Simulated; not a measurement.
# MgO: levels of theory

The task, for MgO: compare levels of theory; the runs are relaxing the atoms, phonons and relaxing cell and atoms.

The COD entry's cell or inner coordinates are ideal or old and differ from later refinements, so a difference from it is no clean test against experiment.

Computed with an electronic-structure code (DFT PBE, scalar-relativistic, plane waves, PAW, and further levels as typed in the inputs, unless a step's input says otherwise).

**The experiment to reproduce.**

“Infrared Optical Properties of Ferropericlase (Mg1-xFexO): Experiment and Theory”, 2007, arxiv:0704.2267 reports, for a bulk crystal of MgO at 295 K: infrared line 396.5 cm⁻¹.

From a printed reference work, monograph, for a bulk crystal of MgO at 295 K: band gap 7.77 eV (optical).

“Study on Pyrolysis Characteristics of Phosphate Tailings under H2O Atmosphere”, 2024, pmc:11084758 reports, for a powder of MgO: lattice constant a 4.21322 ± 0.00005 Å.

The results are compared with them further down.

### 1 The structure to begin with

The structure is cubic, space group Fm-3m (No. 225). Conventional cell: a = 4.217 Å, b = 4.217 Å, c = 4.217 Å, α = 90.00°, β = 90.00°, γ = 90.00°. Mg (site symmetry m-3m) has 6 O at 2.11 Å as nearest neighbours. Around O (site symmetry m-3m) lie 6 Mg at 2.11 Å.

Structure file:

```xyz
2
Lattice="0.0000 2.1085 2.1085 2.1085 0.0000 2.1085 2.1085 2.1085 0.0000" Properties=species:S:1:pos:R:3 pbc="T T T"
Mg    0.0000    0.0000    0.0000
O     2.1085    2.1085    2.1085
```

The structure rests on an entry of the Crystallography Open Database; cell or positions may have been set otherwise for this series.

### 2 Atoms relaxed at the deposited cell

input.yaml

```yaml
crystal:
  lattice:
    - [0.0, 2.1085, 2.1085]
    - [2.1085, 0.0, 2.1085]
    - [2.1085, 2.1085, 0.0]
  atoms:
    - { symbol: Mg, position: [0.0, 0.0, 0.0] }
    - { symbol: O, position: [0.5, 0.5, 0.5] }
scf:
  occupations: { method: fixed }
output:
  forces: true
  stress: true
  eigenvalues: true
kpoints:
  mp_grid: { grid: [10, 10, 10] }
hamiltonian:
  xc: pbe
relax:
  f_tol: 0.002
  max_steps: 60
```

Launch:

```sh
> dft run input.yaml --threads 4 --pin off --max-ram 8192MiB --backend cpu --events-out ev --progress --plain --runs-dir out
```

The log of the run, shortened:

```text
Warning: output.stress: scf.convergence.dr2_threshold = 1e-7 eV (the SCF's general default) is looser than the 2e-10 eV advised for a printed stress (1e-10 eV for each atom of the cell: 2). What an SCF threshold leaves in a stress goes as its square root, and in the free energy as the [...]
Warning: RAYON_NUM_THREADS=4 ignored (pool sized by the plan → 4); use --threads N
[...]
Pseudopotentials: kind: paw
Pseudopotential: Mg, paw, valence charge 10, recommended cutoff 420 eV (normal), Mg.paw
Pseudopotential: O, paw, valence charge 6, recommended cutoff 420 eV (normal), O.paw
Functional definition: PBE
[...]
Crystal: 2 atoms, lattice volume = 18.748 Å³
Basis set: ecut = 420 eV, 339 PW (Γ), exchange–correlation on 40×40×40 points (8 copies of the dense FFT grid, shifted against one another)
[...]
SCF converged after 6 iterations
Free energy (F): -2494.132766 eV
[...]
E sigma→0 (E₀):  -2494.132766 eV
Fermi energy:    8.091418 eV
[...]
--- Forces (eV/Å), atoms counted from 1 ---
  atom   1  Mg    -0.00000000     0.00000000     0.00000000
  atom   2  O      0.00000000     0.00000000     0.00000000
[...]
--- Stress (GPa, compression-positive) ---
        4.095908      -0.000000       0.000000
        0.000000       4.095908      -0.000000
       -0.000000       0.000000       4.095908
  P = ⅓ Tr σ = 4.0959 GPa (40.959 kbar)
--- Band table (eV; the first three rows and the last of 47) ---
  k-point 0: bands = ["-64.2175", "-30.9389", "-30.9389", "-30.9389", "-9.1430", "8.0914", "8.0914", "8.0914", "12.8004", "23.8927", "23.8927", "23.8927"]
[...]
--- Relaxed structure (1 steps of the walk, 1 accepted, 0 SCFs on fresh bases) ---
  F+E_penalty+E_count = -2494.13276607 eV   max|allowed force component| = 9.179e-30 eV/Å
  atoms:
    - { symbol: Mg, position: [0.0, 0.0, 0.0] }
    - { symbol: O, position: [0.5, 0.5, 0.5] }
```

Wall time 1 s (4 threads of Arm Neoverse V1, shared host); peak memory 0.26 GiB.

### 3 Phonons

It takes the final geometry of step 2.

Edit input.yaml of step 2 so:

```diff
@@ -11,3 +11,2 @@
 output:
-  forces: true
   stress: true
@@ -18,4 +17,5 @@
   xc: pbe
-relax:
-  f_tol: 0.002
-  max_steps: 60
+phonons:
+  method: dfpt
+  dielectric: true
+  rigid_motions: translations
```

Launch:

```sh
> dft run input.yaml --threads 4 --pin off --max-ram 8192MiB --backend cpu --events-out ev --progress --plain --runs-dir out
```

The log of the run:

```text
Warning: RAYON_NUM_THREADS=4 ignored (pool sized by the plan → 4); use --threads N
Engine: dft, aarch64-unknown-linux-gnu
[... 4 set-up lines as earlier in the session ...]
  parameter kappa = 0.804
  parameter beta = 0.06672455060314922
  exchange = pbe_x(kappa = kappa, mu = beta*pi^2/3)
  correlation = pbe_c(beta = beta)
Crystal: 2 atoms, lattice volume = 18.748 Å³
Basis set: ecut = 420 eV, 339 PW (Γ), exchange–correlation on 40×40×40 points (8 copies of the dense FFT grid, shifted against one another)
Bands: 12, of which v1, the nominal top of the filled ones, is band 8 counted from 1 (7 counted from 0)
Symmetry: 48 space group operations
k-points: 102 of 1000 (irreducible under 8 space group operations, time reversal used)
Non-local potential: Mg, projectors of the file, l = 0: 3, l = 1: 2, l = 2: 1
Non-local potential: O, projectors of the file, l = 0: 2, l = 1: 2, l = 2: 1
PAW form: soft (Blöchl's): semilocal exchange-correlation on the pseudo side does not see the compensation charge
PAW one-centre angular grid: Mg, 110 points (default); XC on 64 Gauss nodes
PAW one-centre angular grid: O, 110 points (default); XC on 64 Gauss nodes
Initial density: superposition of atomic densities (neutral atoms: chi_scale 0, normalization atom), corrected by the library's trained network
Initial wavefunctions: pseudopotential atomic-orbital guess
Functional: x = pbe(κ = 0.804, μ = 0.2195149727645171), c = pbe(β = 0.06672455060314922)
SCF iter   1: F=—  HF=-2494.132674 eV  |F-HF|=—  |Δ(HF+E_count)|=         —  Δρ=5.64e-4  dr2=7.00e-6  ethr=1.77e-3  ⟨swp⟩=4.7  Hψ=6383  notcnv=0  defer=167
preconditioner: auto → none  [insulator: Δε(μ)=4.708 eV  Ē_g=18.500 eV  n_scr=8 (ndim 8)  ℏωp=24.3 eV  f_vac=0.000  ε∞_Penn≈2.7]
SCF iter   2: F=—  HF=-2494.132729 eV  |F-HF|=—  |Δ(HF+E_count)|=   5.53e-5  Δρ=3.83e-4  dr2=1.13e-5  ethr=4.38e-8  ⟨swp⟩=3.6  Hψ=3632  notcnv=0  defer=199
SCF iter   3: F=—  HF=-2494.132749 eV  |F-HF|=—  |Δ(HF+E_count)|=   1.92e-5  Δρ=2.00e-4  dr2=1.37e-6  ethr=4.38e-8  ⟨swp⟩=2.3  Hψ=1728  notcnv=0  defer=151
SCF iter   4: F=—  HF=-2494.132764 eV  |F-HF|=—  |Δ(HF+E_count)|=   1.54e-5  Δρ=6.46e-5  dr2=2.08e-7  ethr=8.55e-9  ⟨swp⟩=2.0  Hψ=1944  notcnv=0  defer=59
SCF iter   5: F=—  HF=-2494.132766 eV  |F-HF|=—  |Δ(HF+E_count)|=   2.06e-6  Δρ=2.18e-5  dr2=4.38e-8  ethr=1.30e-9  ⟨swp⟩=2.1  Hψ=1660  notcnv=0  defer=74
SCF iter   6: F=—  HF=-2494.132766 eV  |F-HF|=—  |Δ(HF+E_count)|=   1.87e-8  Δρ=3.04e-6  dr2=9.10e-10  ethr=2.74e-10  ⟨swp⟩=2.0  Hψ=2016  notcnv=0  defer=74
SCF iter   7: F=-2494.132766 eV  HF=-2494.132766 eV  |F-HF|=1.82e-12  |Δ(HF+E_count)|=  2.56e-10  Δρ=2.05e-7  dr2=3.09e-12  ethr=1.00e-12  ⟨swp⟩=6.6  Hψ=7590  notcnv=0
SCF 1 converged in 7 iterations: F = -2494.132766 eV  dr2 = 3.09e-12
NSCF: frozen V_eff on 2 k-points
DFPT response loops at Γ: preconditioner auto → none (the input reference at scf.mixing.eps_inf says where Resta's filter doesn't serve); β = 0.50; Broyden in place of MSR1
SCF converged after 7 iterations
Free energy (F): -2494.132766 eV
Harris-Foulkes:  -2494.132766 eV  (|F-HF|=1.82e-12)
Internal energy: -2494.132766 eV  (E = F + TS)
E sigma→0 (E₀):  -2494.132766 eV
Fermi energy:    8.091454 eV
--- Per-component energies (eV) ---
  E_band       = -293.270976
  E_kinetic    = 255.748620
  E_local      = -1604.632790  (includes V_loc(G=0)·N_el)
  E_nonlocal   = 142.807161
  E_hartree    = 555.152698
  E_xc         = -105.259921
  E_vxc        = -134.890300  (∫ρ·V_xc dr)
  E_paw        = -450.094179  (= ΣΔE_a)
  E_vpaw       = -62.611518  (= ΣTr[D̂ρ^β])
  E_aug_tail   = 0.002520  (compensation charges beyond the density's cutoff)
  E_ewald      = -1287.856876
  E_smearing   = -0.000000  (= −TS)
  E_closure    = 0.000000  (closes the sum)
  Σ components = -2494.132766   (vs F -2494.132766, Δ=0.00e0)
--- Stress (GPa, compression-positive) ---
        4.096072       0.000000       0.000000
        0.000000       4.096072       0.000000
        0.000000      -0.000000       4.096072
  P = ⅓ Tr σ = 4.0961 GPa (40.961 kbar)
--- Band table (eV; the first three rows and the last of 102) ---
  k-point 0: bands = ["-64.2174", "-30.9388", "-30.9388", "-30.9388", "-9.1429", "8.0915", "8.0915", "8.0915", "12.8004", "23.8927", "23.8927", "23.8927"]
  k-point 1: bands = ["-64.2166", "-30.9470", "-30.9396", "-30.9396", "-9.0345", "7.4422", "8.0244", "8.0244", "13.4281", "22.6384", "24.1301", "24.1301"]
  k-point 2: bands = ["-64.2145", "-30.9685", "-30.9418", "-30.9418", "-8.7370", "6.1284", "7.8552", "7.8552", "14.6246", "21.1232", "24.6095", "24.6095"]
  k-point 101: bands = ["-64.2061", "-30.9958", "-30.9823", "-30.9690", "-7.5583", "4.7915", "5.5907", "6.3719", "19.0942", "19.9089", "20.2628", "23.9922"]
--- Phonons (Γ-DFPT): 2 representative perturbations + reference, on 102 of 1000 k-points (Σ response iterations 7) ---
  k mesh reduced under 8 symmetry operations, with k and −k counted as one. Each operation leaves every solved perturbation unchanged. A smaller set is not considered because the run solves the response to a homogeneous field
  ASR residual: 2.028e-4 → 0.000e0 eV/Å²; symmetrization residual: 1.894e-6 eV/Å²
  ASR residual per site (eV/Å²): 2.03e-4 1.80e-4
  Γ frequencies (cm⁻¹): 0.00 0.00 0.00 388.91 388.91 388.91
  ε∞ (high-frequency dielectric tensor):
        3.208074    -0.000000     0.000000
       -0.000000     3.208074    -0.000000
        0.000000     0.000000     3.208074
  ε⁰ (static dielectric tensor: ions relaxed, cell fixed):
       10.310320    -0.000000     0.000000
       -0.000000    10.310320    -0.000000
       -0.000000     0.000000    10.310320
  ε⁰ − ε∞ (ionic part):
        7.102246     0.000000    -0.000000
        0.000000     7.102246     0.000000
       -0.000000     0.000000     7.102246
  softest optical mode at Γ: 388.91 cm⁻¹; the repairs (sum rule, projections) moved no ω² at Γ by more than (1.80 cm⁻¹)²
  Born effective charges Z* (e; rows j = field, columns β = displacement):
    site 0:
         1.98716    0.00000   -0.00000
         0.00000    1.98716    0.00000
         0.00000   -0.00000    1.98716
    site 1:
        -1.98716   -0.00000    0.00000
         0.00000   -1.98716   -0.00000
         0.00000    0.00000   -1.98716
  Z* charge neutrality: 2.503e-6 e pre-enforcement
  k-mesh period / interband length: 29.8 Å / 1.42 Å = 20.98 at k = (0.0000, 0.0000, 0.0000), direct gap 4.709 eV — 14 or more, which is no proof of convergence
  optical modes at Γ without the LO–TO term, one row a degenerate level:
      ω (cm⁻¹)  modes    IR ((D/Å)²/amu)
        388.91      3            28.3275
  optical modes at Γ + LO–TO along q̂ = [1.0000, 0.0000, 0.0000]:
      ω (cm⁻¹)  modes    IR ((D/Å)²/amu)
        388.91      2            18.8850
        697.21      1             9.4425
  optical modes at Γ + LO–TO along q̂ = [0.0000, 1.0000, 0.0000]:
      ω (cm⁻¹)  modes    IR ((D/Å)²/amu)
        388.91      2            18.8850
        697.21      1             9.4425
  optical modes at Γ + LO–TO along q̂ = [0.0000, 0.0000, 1.0000]:
      ω (cm⁻¹)  modes    IR ((D/Å)²/amu)
        388.91      2            18.8850
        697.21      1             9.4425
```

Run time: 3.8 s. Hardware: 4 threads of Arm Neoverse V1, shared host; peak memory 0.36 GiB.

The optical modes at Γ, the three translations left out and without the macroscopic field of LO modes (i: imaginary):

| cm⁻¹ | modes | IR intensity ((D/Å)²/amu) |
| --- | --- | --- |
| 389 | 3 | 28.33 |

Diagonal Born charges in e, distinct sites:

| atom | Z*xx | Z*yy | Z*zz | mean |
| --- | --- | --- | --- | --- |
| Mg1 | 1.99 | 1.99 | 1.99 | 1.99 |
| O2 | -1.99 | -1.99 | -1.99 | -1.99 |

Each polar mode adds Δε = (4.92064×10⁷/V)·S/ν² along x (S its oscillator strength in e²/amu, ν in cm⁻¹, V = 18.75 Å³):

| ν (cm⁻¹) | S_xx | Δε |
| --- | --- | --- |
| 388.9 | 0.4093 | 7.10 |

The sum is 7.10; with ε∞,xx = 3.21 that makes 10.31, and the run's static tensor has 10.31.

For a wave vector along x the longitudinal modes lie at 697 cm⁻¹. The Lyddane–Sachs–Teller product Π(ν_LO/ν_TO)² = 3.21 matches ε0/ε∞ = 3.21.

(Part 1 of 4 ends here.)
